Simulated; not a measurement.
# PbS: relaxing cell and atoms

Aim: for PbS, one run (relaxing cell and atoms).

The COD entry's cell or inner coordinates are ideal or old and differ from later refinements, so a difference from it is no clean test against experiment.

Method: DFT PBEsol, scalar-relativistic, plane waves, PAW.

**Experimental background.**

A printed reference work, textbook reports, for a bulk crystal of PbS at 300 K: lattice constant a 5.9362 Å.

The runs below are set against these values where they give the same quantity.

### 1 The structure to begin with

The structure is cubic, space group Fm-3m (No. 225). The conventional cell has a = 5.931 Å, b = 5.931 Å, c = 5.931 Å, α = 90.00°, β = 90.00°, γ = 90.00°. Pb (site symmetry m-3m) has 6 S at 2.97 Å as nearest neighbours. Around S (site symmetry m-3m) lie 6 Pb at 2.97 Å.

Structure file:

```
CELL_PARAMETERS angstrom
0.00000 2.96575 2.96575
2.96575 0.00000 2.96575
2.96575 2.96575 0.00000
ATOMIC_POSITIONS crystal
Pb 0.00000 0.00000 0.00000
S 0.50000 0.50000 0.50000
```

The structure rests on an entry of the Crystallography Open Database; cell or positions may have been set otherwise for this series.

### 2 Relaxing cell and atoms: PbS, no spin

The input, input.yaml:

```yaml
crystal:
  lattice:
    - [0.0, 2.96575, 2.96575]
    - [2.96575, 0.0, 2.96575]
    - [2.96575, 2.96575, 0.0]
  atoms:
    - { symbol: Pb, position: [0.0, 0.0, 0.0] }
    - { symbol: S, position: [0.5, 0.5, 0.5] }
scf:
  occupations: { method: gaussian, width: 0.02 }
output:
  forces: true
  stress: true
  eigenvalues: true
  write_density: true
  write_potential: true
  elf: true
  volumetric_format: npy
kpoints:
  mp_grid: { grid: [10, 10, 10] }
hamiltonian:
  xc: pbesol
relax:
  f_tol: 0.01
  adjacent_minimum: "off"
  cell: { stress_tol: 0.05 }
```

Launch:

```bash
> dft run input.yaml --threads 1 --pin off --max-ram 3072MiB --backend cpu --events-out ev --progress --plain --runs-dir out
```

Log:

```text
Warning: RAYON_NUM_THREADS=1 ignored (pool sized by the plan → 1); use --threads N
Engine: dft, aarch64-unknown-linux-gnu
Pseudopotentials: kind: paw
Pseudopotential: Pb, paw, valence charge 14, recommended cutoff 420 eV (normal), Pb.paw
Pseudopotential: S, paw, valence charge 6, recommended cutoff 420 eV (normal), S.paw
Functional definition: PBEsol
  exchange = pbesol_x
  correlation = pbesol_c
Crystal: 2 atoms, lattice volume = 52.172 Å³
Basis set: ecut = 420 eV, 965 PW (Γ), exchange–correlation on 60×60×60 points (8 copies of the dense FFT grid, shifted against one another)
Bands: 14, of which v1, the nominal top of the filled ones, is band 10 counted from 1 (9 counted from 0)
Symmetry: 48 space group operations
Space group: Fm-3m (ITA 225), of the structure as read, at distance tolerance 3.7e-5 Å
k-points: 47 of 1000
Non-local potential: Pb, projectors of the file, l = 0: 2, l = 1: 2, l = 2: 2, l = 3: 2
Non-local potential: S, projectors of the file, l = 0: 2, l = 1: 2, l = 2: 2
PAW form: soft (Blöchl's): semilocal exchange-correlation on the pseudo side does not see the compensation charge
PAW frozen core: Pb, regenerated for the run's functional, and the local potential with it (the file was generated under x = pbe(κ = 0.804, μ = 0.2195149727645171), c = pbe(β = 0.06672455060314922))
PAW frozen core: S, regenerated for the run's functional, and the local potential with it (the file was generated under x = pbe(κ = 0.804, μ = 0.2195149727645171), c = pbe(β = 0.06672455060314922))
PAW one-centre angular grid: Pb, 590 points (default); XC on 64 Gauss nodes
PAW one-centre angular grid: S, 110 points (default); XC on 64 Gauss nodes
Initial density: superposition of atomic densities (neutral atoms: chi_scale 0, normalization atom), corrected by the library's trained network
Initial wavefunctions: pseudopotential atomic-orbital guess
Functional: x = pbesol(κ = 0.804, μ = 0.12345679012345678), c = pbesol(β = 0.046)
SCF iter   1: F=—  HF=-12640.929408 eV  |F-HF|=—  |Δ(HF+E_count)|=         —  Δρ=4.08e-3  dr2=1.66e-2  ethr=1.77e-3  ⟨swp⟩=6.5  Hψ=4019  notcnv=0
preconditioner: auto → none  [insulator: Δε(μ)=0.191 eV  Ē_g=15.343 eV  σ=0.020 eV  W_gap=1.00  n_scr=14 (ndim 8)  ℏωp=23.0 eV  f_vac=0.000  D(μ)=0.00/eV (n_scr^D=0)  ε∞_Penn≈3.2]
SCF iter   2: F=—  HF=-12640.923958 eV  |F-HF|=—  |Δ(HF+E_count)|=   5.45e-3  Δρ=1.73e-3  dr2=3.06e-3  ethr=8.28e-5  ⟨swp⟩=2.1  Hψ=1269  notcnv=0
SCF iter   3: F=—  HF=-12640.923172 eV  |F-HF|=—  |Δ(HF+E_count)|=   7.86e-4  Δρ=2.49e-4  dr2=3.68e-5  ethr=1.53e-5  ⟨swp⟩=2.0  Hψ=1012  notcnv=0
SCF iter   4: F=—  HF=-12640.923172 eV  |F-HF|=—  |Δ(HF+E_count)|=   4.07e-7  Δρ=2.03e-4  dr2=2.29e-5  ethr=1.84e-7  ⟨swp⟩=2.0  Hψ=1128  notcnv=0
SCF iter   5: F=—  HF=-12640.923161 eV  |F-HF|=—  |Δ(HF+E_count)|=   1.13e-5  Δρ=5.38e-5  dr2=1.61e-6  ethr=1.15e-7  ⟨swp⟩=2.0  Hψ=985  notcnv=0
SCF iter   6: F=-12640.923160 eV  HF=-12640.923160 eV  |F-HF|=8.53e-9  |Δ(HF+E_count)|=   8.33e-7  Δρ=4.96e-6  dr2=1.16e-8  ethr=5.00e-10  ⟨swp⟩=8.2  Hψ=4955  notcnv=0
SCF 1 converged in 6 iterations: F = -12640.923160 eV  dr2 = 1.16e-8
relax step   1: F+E_penalty+E_count = -12640.92315992 eV  Δ(F+E_penalty+E_count) = +0.000e0 eV  max|allowed force component| = 4.043e-30 eV/Å  Δτ_max = 0.0000 Å  P = -0.839 GPa  Ω = 52.172 Å³  (6 SCF iters, dr2 threshold 1.00e-7 eV, accepted)
Crystal: 2 atoms, lattice volume = 50.979 Å³
Initial density: handed on by an earlier stage of this run
Initial wavefunctions: those handed on with the density
iter 1 solved again at ethr=1.31e-6 eV; its pass at ethr=3.10e-3 eV (dr2=2.61e-4 eV) is discarded
SCF iter   1: F=—  HF=-12640.924508 eV  |F-HF|=—  |Δ(HF+E_count)|=         —  Δρ=4.76e-4  dr2=1.56e-4  ethr=1.31e-6  ⟨swp⟩=3.0  Hψ=4875  notcnv=0
preconditioner: auto → none  [insulator: Δε(μ)=0.160 eV  Ē_g=15.431 eV  σ=0.020 eV  W_gap=1.00  n_scr=14 (ndim 8)  ℏωp=23.3 eV  f_vac=0.000  D(μ)=0.00/eV (n_scr^D=0)  ε∞_Penn≈3.3]
SCF iter   2: F=—  HF=-12640.924499 eV  |F-HF|=—  |Δ(HF+E_count)|=   9.11e-6  Δρ=2.38e-4  dr2=3.34e-5  ethr=7.81e-7  ⟨swp⟩=1.0  Hψ=658  notcnv=0
SCF iter   3: F=—  HF=-12640.924504 eV  |F-HF|=—  |Δ(HF+E_count)|=   4.81e-6  Δρ=3.53e-5  dr2=4.02e-7  ethr=1.67e-7  ⟨swp⟩=2.4  Hψ=911  notcnv=0
iter 4 did not close the SCF: its close was put off for the readings that it lacked (scf_convergence_deferred on its scf_iter line)
SCF iter   4: F=-12640.924504 eV  HF=-12640.924504 eV  |F-HF|=8.67e-9  |Δ(HF+E_count)|=   5.28e-8  Δρ=9.40e-6  dr2=2.26e-8  ethr=2.01e-9  ⟨swp⟩=2.0  Hψ=1039  notcnv=0
iter 5 did not close the SCF: its close was put off for the readings that it lacked (scf_convergence_deferred on its scf_iter line)
SCF iter   5: F=-12640.924504 eV  HF=-12640.924504 eV  |F-HF|=4.11e-10  |Δ(HF+E_count)|=   1.34e-8  Δρ=1.28e-6  dr2=5.94e-10  ethr=1.13e-10  ⟨swp⟩=3.0  Hψ=1126  notcnv=0
SCF iter   6: F=-12640.924504 eV  HF=-12640.924504 eV  |F-HF|=7.28e-12  |Δ(HF+E_count)|=  1.60e-10  Δρ=1.28e-7  dr2=6.00e-12  ethr=2.97e-12  ⟨swp⟩=5.0  Hψ=3210  notcnv=0
SCF 2 converged in 6 iterations: F = -12640.924504 eV  dr2 = 6.00e-12
relax step   2: F+E_penalty+E_count = -12640.92450357 eV  Δ(F+E_penalty+E_count) = -1.344e-3 eV  max|allowed force component| = 2.104e-30 eV/Å  Δτ_max = 0.0000 Å  P = +0.534 GPa  Ω = 50.979 Å³  energy of the carried Pulay correction = +1.031e-4 eV  (6 SCF iters, dr2 threshold 2.00e-7 eV, accepted)
Crystal: 2 atoms, lattice volume = 51.436 Å³
iter 1 solved again at ethr=5.15e-7 eV; its pass at ethr=3.10e-3 eV (dr2=1.03e-4 eV) is discarded
SCF iter   1: F=—  HF=-12640.925205 eV  |F-HF|=—  |Δ(HF+E_count)|=         —  Δρ=1.85e-4  dr2=2.36e-5  ethr=5.15e-7  ⟨swp⟩=2.6  Hψ=4678  notcnv=0
preconditioner: auto → none  [insulator: Δε(μ)=0.194 eV  Ē_g=15.398 eV  σ=0.020 eV  W_gap=1.00  n_scr=14 (ndim 8)  ℏωp=23.2 eV  f_vac=0.000  D(μ)=0.00/eV (n_scr^D=0)  ε∞_Penn≈3.3]
SCF iter   2: F=—  HF=-12640.925201 eV  |F-HF|=—  |Δ(HF+E_count)|=   3.52e-6  Δρ=9.18e-5  dr2=5.14e-6  ethr=1.18e-7  ⟨swp⟩=1.0  Hψ=658  notcnv=0
iter 3 did not close the SCF: its close was put off for the readings that it lacked (scf_convergence_deferred on its scf_iter line)
SCF iter   3: F=-12640.925202 eV  HF=-12640.925202 eV  |F-HF|=1.86e-8  |Δ(HF+E_count)|=   7.50e-7  Δρ=1.26e-5  dr2=5.47e-8  ethr=2.57e-8  ⟨swp⟩=2.2  Hψ=868  notcnv=0
iter 4 did not close the SCF: its close was put off for the readings that it lacked (scf_convergence_deferred on its scf_iter line)
SCF iter   4: F=-12640.925202 eV  HF=-12640.925202 eV  |F-HF|=4.24e-10  |Δ(HF+E_count)|=   7.28e-9  Δρ=2.60e-6  dr2=2.08e-9  ethr=2.73e-10  ⟨swp⟩=2.0  Hψ=1060  notcnv=0
iter 5 did not close the SCF: its close was put off for the readings that it lacked (scf_convergence_deferred on its scf_iter line)
SCF iter   5: F=-12640.925202 eV  HF=-12640.925202 eV  |F-HF|=2.55e-11  |Δ(HF+E_count)|=  9.19e-10  Δρ=4.32e-7  dr2=4.44e-11  ethr=1.04e-11  ⟨swp⟩=2.0  Hψ=1120  notcnv=0
SCF iter   6: F=-12640.925202 eV  HF=-12640.925202 eV  |F-HF|=3.64e-12  |Δ(HF+E_count)|=  2.91e-11  Δρ=2.56e-8  dr2=1.80e-13  ethr=1.00e-12  ⟨swp⟩=5.1  Hψ=2917  notcnv=0
SCF 3 converged in 6 iterations: F = -12640.925202 eV  dr2 = 1.80e-13
relax step   3: F+E_penalty+E_count = -12640.92520216 eV  Δ(F+E_penalty+E_count) = -6.986e-4 eV  max|allowed force component| = 2.958e-30 eV/Å  Δτ_max = 0.0000 Å  P = -0.013 GPa  Ω = 51.436 Å³  energy of the carried Pulay correction = +6.330e-5 eV  (6 SCF iters, dr2 threshold 2.00e-7 eV, accepted)
Initial wavefunctions: pseudopotential atomic-orbital guess (no wavefunctions were taken with the density)
iter 1 solved again at ethr=2.52e-7 eV; its pass at ethr=3.10e-3 eV (dr2=5.03e-5 eV) is discarded
SCF iter   1: F=—  HF=-12640.925142 eV  |F-HF|=—  |Δ(HF+E_count)|=         —  Δρ=1.59e-5  dr2=2.49e-8  ethr=2.52e-7  ⟨swp⟩=3.5  Hψ=5955  notcnv=0
eigensolver tolerance schedule: the retry pair's looser diagonalisation over-reported the residual by 2022.38 of it (diagonalisation noise at 0.20 of the residual, at the tolerance the schedule requests for it); recorded, not acted on — ethr = c·dr2/N_el stays at c = 1.0e-1
preconditioner: auto → none  [insulator: Δε(μ)=0.194 eV  Ē_g=15.399 eV  σ=0.020 eV  W_gap=1.00  n_scr=14 (ndim 8)  ℏωp=23.2 eV  f_vac=0.000  D(μ)=0.00/eV (n_scr^D=0)  ε∞_Penn≈3.3]
SCF iter   2: F=—  HF=-12640.925139 eV  |F-HF|=—  |Δ(HF+E_count)|=   2.90e-6  Δρ=7.44e-6  dr2=4.66e-9  ethr=1.24e-10  ⟨swp⟩=2.0  Hψ=1129  notcnv=0
SCF iter   3: F=—  HF=-12640.925139 eV  |F-HF|=—  |Δ(HF+E_count)|=   3.39e-9  Δρ=1.01e-6  dr2=8.64e-11  ethr=2.33e-11  ⟨swp⟩=3.0  Hψ=1160  notcnv=0
iter 4 did not close the SCF: its close was put off for the readings that it lacked (scf_convergence_deferred on its scf_iter line)
SCF iter   4: F=-12640.925139 eV  HF=-12640.925139 eV  |F-HF|=0.00e0  |Δ(HF+E_count)|=  1.16e-10  Δρ=1.44e-7  dr2=2.90e-12  ethr=1.00e-12  ⟨swp⟩=2.0  Hψ=1086  notcnv=0
iter 5 did not close the SCF: its close was put off for the readings that it lacked (scf_convergence_deferred on its scf_iter line)
SCF iter   5: F=-12640.925139 eV  HF=-12640.925139 eV  |F-HF|=1.82e-12  |Δ(HF+E_count)|=    0.00e0  Δρ=1.10e-8  dr2=3.99e-14  ethr=1.00e-12  ⟨swp⟩=1.0  Hψ=658  notcnv=0
iter 6 did not close the SCF: its close was put off for the readings that it lacked (scf_convergence_deferred on its scf_iter line)
SCF iter   6: F=-12640.925139 eV  HF=-12640.925139 eV  |F-HF|=3.64e-12  |Δ(HF+E_count)|=  3.64e-12  Δρ=2.81e-9  dr2=2.31e-15  ethr=1.00e-12  ⟨swp⟩=1.0  Hψ=658  notcnv=0
iter 7 did not close the SCF: its close was put off for the readings that it lacked (scf_convergence_deferred on its scf_iter line)
SCF iter   7: F=-12640.925139 eV  HF=-12640.925139 eV  |F-HF|=0.00e0  |Δ(HF+E_count)|=  5.46e-12  Δρ=4.14e-10  dr2=3.75e-17  ethr=1.00e-12  ⟨swp⟩=1.0  Hψ=658  notcnv=0
SCF iter   8: F=-12640.925139 eV  HF=-12640.925139 eV  |F-HF|=1.82e-12  |Δ(HF+E_count)|=  3.64e-12  Δρ=9.98e-11  dr2=4.49e-18  ethr=1.00e-12  ⟨swp⟩=2.1  Hψ=1706  notcnv=0
SCF 4 converged in 8 iterations: F = -12640.925139 eV  dr2 = 4.49e-18
relax step   4: F+E_penalty+E_count = -12640.92513884 eV  Δ(F+E_penalty+E_count) = +6.332e-5 eV  max|allowed force component| = 2.597e-30 eV/Å  Δτ_max = 0.0000 Å  P = -0.013 GPa  Ω = 51.436 Å³  stress off target by 1.30e-2 GPa  SCF on the basis re-selected at this cell (its energy is not comparable with the rows above)  (8 SCF iters)
basis re-selected at this cell: Δ(F+E_penalty+E_count) = +6.332e-5 eV, ΔP = -0.000 GPa vs the last step (what re-selecting the basis moved, of the pressure what is left beyond the Pulay correction that the steps carried, after the strain that the cell walked since its last selection, with what the two solves' SCF thresholds leave and, on support functions, any second-order correction that the steps lacked; it is no measure of the basis error at this ecutwfc). This SCF's stress stands 1.30e-2 GPa from its target on what of the cell is left free (relax.cell.stress_tol is 5.00e-2 GPa) and its largest allowed force component is 2.60e-30 eV/Å (relax.f_tol is 1.00e-2 eV/Å): within both
SCF converged after 8 iterations
Free energy (F): -12640.925139 eV
Harris-Foulkes:  -12640.925139 eV  (|F-HF|=1.82e-12)
Internal energy: -12640.925139 eV  (E = F + TS)
E sigma→0 (E₀):  -12640.925139 eV
Fermi energy:    8.656831 eV
--- Per-component energies (eV) ---
  E_band       = -53.816857
  E_kinetic    = 393.572911
  E_local      = -1212.211918  (includes V_loc(G=0)·N_el)
  E_nonlocal   = 380.820080
  E_hartree    = 470.408690
  E_xc         = -315.667168
  E_vxc        = -220.594644  (∫ρ·V_xc dr)
  E_paw        = -10837.439865  (= ΣΔE_a)
  E_vpaw       = -336.220716  (= ΣTr[D̂ρ^β])
  E_aug_tail   = 0.000049  (compensation charges beyond the density's cutoff)
  E_ewald      = -1520.531984
  E_core_change = 0.124066  (= ΣΔE_core)
  E_smearing   = -0.000000  (= −TS)
  E_closure    = -0.000000  (closes the sum)
  Σ components = -12640.925139   (vs F -12640.925139, Δ=0.00e0)
--- Forces (eV/Å), atoms counted from 1 ---
  atom   1  Pb    -0.00000000    -0.00000000    -0.00000000
  atom   2  S      0.00000000    -0.00000000    -0.00000000
  max |Σ_I F_I| component: 4.80e-30 eV/Å
--- Stress (GPa, compression-positive) ---
       -0.012995      -0.000000      -0.000000
       -0.000000      -0.012995       0.000000
       -0.000000      -0.000000      -0.012995
  P = ⅓ Tr σ = -0.0130 GPa (-0.130 kbar)
--- Band table (eV; the first three rows and the last of 47) ---
  k-point 0: bands = ["-8.2432", "-8.2432", "-8.2432", "-8.2314", "-8.2314", "-5.1937", "2.5152", "6.2960", "6.2960", "6.2960", "13.7444", "13.7444", "13.7444", "15.1060"]
  k-point 1: bands = ["-8.2427", "-8.2411", "-8.2411", "-8.2320", "-8.2320", "-5.1050", "2.1960", "6.3237", "6.3237", "6.5376", "12.8115", "13.1677", "13.1677", "15.0802"]
  k-point 2: bands = ["-8.2460", "-8.2460", "-8.2418", "-8.2231", "-8.2231", "-4.8498", "1.4505", "6.4047", "6.4047", "7.0582", "11.4285", "12.1623", "12.1623", "15.0799"]
  k-point 46: bands = ["-8.3592", "-8.2401", "-8.2267", "-8.2110", "-8.1771", "-3.3889", "0.5653", "3.6920", "4.2396", "7.1426", "11.0664", "12.8412", "13.4161", "15.8333"]
--- Relaxed structure (3 steps of the walk, 3 accepted, 1 SCFs on fresh bases) ---
  F+E_penalty+E_count = -12640.92513884 eV   max|allowed force component| = 2.597e-30 eV/Å   (the final SCF, on the basis selected at the relaxed cell)
  cell:  # Å, volume = 51.4364 Å³
    - [4.203681927138861e-34, 2.951754253351872, 2.951754253351872]
    - [2.951754253351872, 3.8215290246716924e-35, 2.951754253351872]
    - [2.951754253351872, 2.951754253351872, -1.2738430082238973e-34]
  atoms:
    - { symbol: Pb, position: [2.3675696160941364e-36, -2.029345385225325e-36, -2.0293453852234796e-36] }
    - { symbol: S, position: [0.5, 0.5, 0.5] }
```

It took 17 s on 1 thread of Arm Neoverse N1, shared host; peak memory 0.34 GiB.

The steps of the relaxation:

| step | E - E(step 1) (eV/cell) | largest force component (eV/Å) | pressure (GPa) | volume (Å³) |
| --- | --- | --- | --- | --- |
| 1 | 0.0000 | 0.0000 | -0.84 | 52.17 |
| 2 | -0.0013 | 0.0000 | 0.53 | 50.98 |
| 3 | -0.0020 | 0.0000 | -0.01 | 51.44 |
| 4 | -0.0020 | 0.0000 | -0.01 | 51.44 |

Step 1 is the start. Step 4 repeats the geometry before it on a plane-wave basis chosen anew for that cell, so its energy need not be comparable with the rows above.

Lengths and angles in the start's conventional setting:

|  | before | after | change |
| --- | --- | --- | --- |
| a (Å) | 5.931 | 5.904 | -0.5 % |
| b (Å) | 5.931 | 5.904 | -0.5 % |
| c (Å) | 5.931 | 5.904 | -0.5 % |
| volume (Å³/atom) | 26.09 | 25.72 | -1.4 % |
| shortest distance (Å) | 2.966 | 2.952 | -0.5 % |
| space group (0.01 Å) | Fm-3m | Fm-3m | same |

Forces and stress were held to the start's 48 operations: a distortion of lower symmetry was not tested.

The maps below are laid out on this run's own conventional cell (a, b, c = 5.904, 5.904, 5.904 Å).

Density in a lattice plane of the grid's cell (edges 5.90 and 5.90 Å, at 0.000 of the third edge), which holds Pb and S.

Ten even steps from '0' (0.02 e/Å³) to '9' (10.27 e/Å³):
```
753100000010001000000135
321000000001110000000012
100000000000000000000000
000000000000000000000000
000000000000000000000000
000000000000000000000000
000000000000100000000000
110000000012321000000001
001000000135753100000010
000000000247974200000000
001000000135753100000010
110000000012321000000001
000000000000100000000000
000000000000000000000000
000000000000000000000000
000000000000000000000000
100000000000000000000000
321000000001110000000012
753100000010001000000135
974200000000000000000247
```
Columns run along the first of these edges and rows up along the second, over one cell in 24 and 20 even steps from the bottom left corner. Atoms in the plane (fractional): Pb at (0.00, 0.00), Pb at (0.50, 0.50), S at (0.00, 0.50), S at (0.50, 1.00).

ELF in the same plane.

Ten even steps from '0' (0.00) to '9' (0.85):
```
002443369984248996334420
234532258999999985224543
444431136899999863113444
332211013567776531011223
332210001223332210001223
776531011223332211013567
999863113444444431136899
999985223543234542258999
248996334420002443369984
016996334410001443369961
248996334420002443369984
999985224543234532258999
999863113444444431136899
776531011223332211013567
332210001223332210001223
332211013567776531011223
444431136899999863113444
234542258999999985223543
002443369984248996334420
001443369961016996334410
```
Columns run along the first of these edges and rows up along the second, over one cell in 24 and 20 even steps from the bottom left corner. Atoms in the plane (fractional): Pb at (0.00, 0.00), Pb at (0.50, 0.50), S at (0.00, 0.50), S at (0.50, 1.00).

Both are smooth fields of the valence electrons: close to the nuclei they are not physical.

Maxima of ELF outside the ion cores: 0.86 in the shell around S, 0.8 Å from S.

### 3 Results

| step | volume (Å³/atom) | pressure (GPa) | energy (eV) | gap on the mesh (eV) | time |
| --- | --- | --- | --- | --- | --- |
| 2 | 25.72 | 0.0 | -12640.925 | 0.19 | 17 s |

```
                           quantity                                                                      value
relaxed cell, step 2 (conventional)  a = 5.904 Å, b = 5.904 Å, c = 5.904 Å, α = 90.00°, β = 90.00°, γ = 90.00°
```

What this shows: A measured lattice constant a of PbS is 5.9362 Å (300 K; a printed reference work, textbook); the calculated 5.904 Å misses it by -0.6 %. That is the cell relaxed with PBEsol, without thermal expansion or zero-point motion. Spin-orbit coupling is left out, which matters for the bands of Pb.
